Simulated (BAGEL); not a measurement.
# BH (SMILES [BH]): FCI/STO-3G (density fitting with qzvpp-jkfit)

Aim: the vertical electron affinity of BH at FCI/STO-3G (density fitting with qzvpp-jkfit), from 2 runs. 

Program for the calculation: BAGEL 1.2.2.

3 further runs of the same task are left out: 3 set aside as unsound or not needed.

**What is known from experiment.**

The sharpest test is rotational. For ¹¹BH in its ground state, X¹Σ⁺ (v=0), the J=1–0 transition lies at 708309.211 MHz with hyperfine structure removed, uncertain by 9 kHz [5]. It was measured by millimetre-wave spectroscopy with fluorescence detection, in a supersonic beam made by photodissociating diborane in argon [5]. The frequency is close to 2B₀, not B₀ itself.

The same work gives ground-state ¹¹B constants: a quadrupole coupling eq₀Q of −6.43 ± 0.05 MHz and a nuclear spin-rotation constant of 0.410 ± 0.005 MHz [5]. Both test a calculation to about 1%.

Constants for the excited A¹Π (v=0) state come from fitting six components to the optical R(0) line [5] and are much coarser. The ¹¹B quadrupole couplings are eq₀Q = 30 ± 6 MHz and eq₂Q = −27 ± 6 MHz [5], good only for a rough comparison, and the sign and size of eq₂Q depend on the convention used to define it. The nuclear spin–electron orbital constants are 108 ± 11 MHz for ¹¹B and 36 ± 5 MHz for ¹H [5].

Reference works give a bond length of 1.232 Å [4] or 1.233 Å [6], and a harmonic frequency ωₑ of 2366.9 cm⁻¹ [4]. The latter compares directly with a computed harmonic frequency, not with an observed fundamental.

The compiled thermochemistry is looser. The standard enthalpy of formation of the gas is given as 443 ± 8 kJ/mol [1]; an older figure is 449.61 kJ/mol at 298 K [2, 3], with 446.4 kJ/mol at 0 K [3]. The older 298 K figure falls within the uncertainty of the first, so these values cannot separate methods that differ by a few kJ/mol.

The compiled bond enthalpy at 298 K is 79 ± 1 kcal/mol [7], and the atomization energy is 79.1 kcal/mol [8]. Both are old and appear low, since later work gives about 82 kcal/mol.

Zero-point motion, absent from a static calculation, lowers the dissociation energy by roughly 3 kcal/mol and the rotational frequency by roughly 2%.

Sources

[1] a printed reference work, on thermochemical and electrochemical data tables
[2] a printed reference work, on thermochemical data of aluminium and boron compounds
[3] a printed reference work, on gas-phase heats of formation of small molecules
[4] a printed reference work, on ab initio calculations of small molecule properties
[5] "Vibrational branching ratios and hyperfine structure of $^{11}$BH and its suitability for laser cooling" (2014, arXiv:1404.6174)
[6] a printed reference work, on bond force constants and lengths of diatomic molecules
[7] a printed reference work, on ionic radii and diatomic bond strengths tables
[8] a printed reference work, on bond energies and atomization of binary compounds

The runs below aren't set against these values.

**1. The structure to begin with**

The species is BH (2 atoms), meant as a singlet with charge 0. As SMILES, `[BH]`. Geometry: the measured bond length.

Bond lengths: B1–H2 1.232 Å.

**2. The energy at FCI/STO-3G (density fitting with qzvpp-jkfit)**

Input file fci.json:

```json
{ "bagel": [

{
  "title": "molecule",
  "basis": "sto-3g",
  "df_basis": "qzvpp-jkfit",
  "angstrom": true,
  "geometry": [
    { "atom": "B", "xyz": [    0.000000,    0.000000,    0.000000 ] },
    { "atom": "H", "xyz": [    0.000000,    0.000000,    1.232400 ] }
  ]
},
{ "title": "hf" },
{ "title": "fci", "nstate": 1, "ncore": 1 }

]}
```

Started as:

```console
$ BAGEL_NUM_THREADS=1 BAGEL fci.json > fci.out
```

Output:

```text
* using 1 threads per process

  ===============================================================
  ===============================================================

  *** Geometry ***

  { "atom" : "B", "xyz" : [      0.000000,      0.000000,      0.000000 ] },
  { "atom" : "H", "xyz" : [      0.000000,      0.000000,      2.328898 ] },

  Number of auxiliary basis functions:       93

  Since a DF basis is specified, we compute 2- and 3-index integrals:
    o Being stored without compression. Storage requirement is 0.000 GB

  Number of basis functions:        6
  Number of electrons      :        6

    * METHOD: MOLECULE                             0.02

  *** RHF ***

  === Nuclear Repulsion ===
     2.1469377259

      * DIIS with orbital gradients will be used.

  === RHF iteration (sto-3g) ===
      0        -24.74192816          0.01975535           0.00
      1        -24.75242093          0.00346876           0.00
      2        -24.75290188          0.00072817           0.00
      3        -24.75292080          0.00000942           0.00
      4        -24.75292080          0.00000023           0.00
      5        -24.75292080          0.00000000           0.00
    * SCF iteration converged.

    * Permanent dipole moment:
           (    0.000000,    -0.000000,    -0.376290) a.u.

    * METHOD: HF                                   0.02

  ---------------------------
        FCI calculation
  ---------------------------

  Performs exactly the same way as Knowles & Handy 1984 CPL

  o alpha-beta strings
      length:            20
  o size of the space
      determinant space:  100
      spin-adapted space: 50

  o single displacement lists (alpha)
      length:            80
  o single displacement lists (beta)
      length:            80
 Constructing space of all determinants that can formed by removing 1 electron from 2 alpha and 2 beta electrons.

 Space is made up of 4 determinants.
  o forming links

     guess   0:   closed 11...                open .....

  === FCI iteration ===

      0  0       -24.75292080     2.22e-02      0.00
      1  0       -24.80633859     6.79e-03      0.00
      2  0       -24.80961406     1.33e-03      0.00
      3  0       -24.80975188     2.88e-04      0.00
      4  0       -24.80975905     3.59e-05      0.00
      5  0       -24.80975914     5.60e-06      0.00
      6  0       -24.80975914     9.71e-07      0.00
      7  0       -24.80975914     1.17e-07      0.00
      8  0       -24.80975914     5.92e-09      0.00
      9  0       -24.80975914     3.57e-10      0.00
     10  0 *     -24.80975914     2.09e-11      0.00

     * ci vector, state   0, <S^2> = 0.0000
       22...     0.9568734277
       2.2..    -0.1512530024
       2..2.    -0.1512530024
       ab2..     0.0712313748
       ba2..     0.0712313748
       ab.2.     0.0712313748
       ba.2.     0.0712313748
       .2..2    -0.0629534168
       .22..    -0.0544054976
       .2.2.    -0.0544054976
       2...2    -0.0536890245

    * METHOD: FCI                                  0.00

  ===============================================================
```

It took 0.16 s on 1 thread of Arm Neoverse V1, shared host.

**3. The doublet anion, same level**

Input file input.json:

```json
{ "bagel": [

{
  "title": "molecule",
  "basis": "sto-3g",
  "df_basis": "qzvpp-jkfit",
  "angstrom": "true",
  "geometry": [
    { "atom": "B", "xyz": [    0.000000,    0.000000,    0.000000 ] },
    { "atom": "H", "xyz": [    0.000000,    0.000000,    1.232400 ] }
  ]
},
{ "title": "hf" },
{ "title": "fci", "nstate": 1, "charge": -1, "ncore": 1, "nspin": 1 }

]}
```

Started as:

```console
$ BAGEL_NUM_THREADS=1 BAGEL input.json > input.out
```

Output:

```text
* using 1 threads per process

  ===============================================================
  ===============================================================

  *** Geometry ***

  { "atom" : "B", "xyz" : [      0.000000,      0.000000,      0.000000 ] },
  { "atom" : "H", "xyz" : [      0.000000,      0.000000,      2.328898 ] },

  Number of auxiliary basis functions:       93

  Since a DF basis is specified, we compute 2- and 3-index integrals:
    o Being stored without compression. Storage requirement is 0.000 GB

  Number of basis functions:        6
  Number of electrons      :        6

    * METHOD: MOLECULE                             0.02

  *** RHF ***

  === Nuclear Repulsion ===
     2.1469377259

      * DIIS with orbital gradients will be used.

  === RHF iteration (sto-3g) ===
      0        -24.74192816          0.01975535           0.00
      1        -24.75242093          0.00346876           0.00
      2        -24.75290188          0.00072817           0.00
      3        -24.75292080          0.00000942           0.00
      4        -24.75292080          0.00000023           0.00
      5        -24.75292080          0.00000000           0.00
    * SCF iteration converged.

    * Permanent dipole moment:
           (    0.000000,    -0.000000,    -0.376290) a.u.

    * METHOD: HF                                   0.02

  ---------------------------
        FCI calculation
  ---------------------------

  Performs exactly the same way as Knowles & Handy 1984 CPL

  o alpha-beta strings
      length:            20
  o size of the space
      determinant space:  100
      spin-adapted space: 75

  o single displacement lists (alpha)
      length:            90
  o single displacement lists (beta)
      length:            80
 Constructing space of all determinants that can formed by removing 1 electron from 3 alpha and 2 beta electrons.

 Space is made up of 4 determinants.
  o forming links

     guess   0:   closed 11...                open ..1..

  === FCI iteration ===

      0  0       -24.48298841     2.36e-02      0.00
      1  0       -24.53233491     5.79e-03      0.00
      2  0       -24.53499030     1.03e-03      0.00
      3  0       -24.53507617     1.04e-04      0.00
      4  0       -24.53507739     3.12e-05      0.00
      5  0       -24.53507751     5.71e-06      0.00
      6  0       -24.53507751     5.84e-07      0.00
      7  0       -24.53507751     1.16e-07      0.00
      8  0       -24.53507751     1.47e-08      0.00
      9  0       -24.53507751     2.54e-09      0.00
     10  0       -24.53507751     3.18e-10      0.00
     11  0 *     -24.53507751     3.27e-11      0.00

     * ci vector, state   0, <S^2> = 0.7500
       22a..    -0.9674466984
       2.a2.    -0.1580294465
       a2a.b     0.0756827874
       aba2.     0.0749826654
       2ba.a    -0.0736738655
       baa2.     0.0691794785
       2aa.b     0.0588572240
       .2a.2    -0.0559785070
       2.a.2    -0.0523779129

    * METHOD: FCI                                  0.00

  ===============================================================
```

Run time: 0.16 s. Hardware: 1 thread of Arm Neoverse V1, shared host.

**4. What came out**

Level: FCI/STO-3G (density fitting with qzvpp-jkfit), 1 core orbital frozen.

| quantity | value |
| --- | --- |
| singlet BH: total energy | -24.80976 Eh |
| doublet anion: total energy | -24.53508 Eh |
| vertical electron affinity (to the doublet anion) | -7.474 eV |

What this shows: The anion lies 7.47 eV (721 kJ/mol) above the neutral: the electron isn't bound at this level, and such a value depends on the basis. Without diffuse functions anions come out too high. In a minimal basis such a difference can be off by several eV, whatever the method.
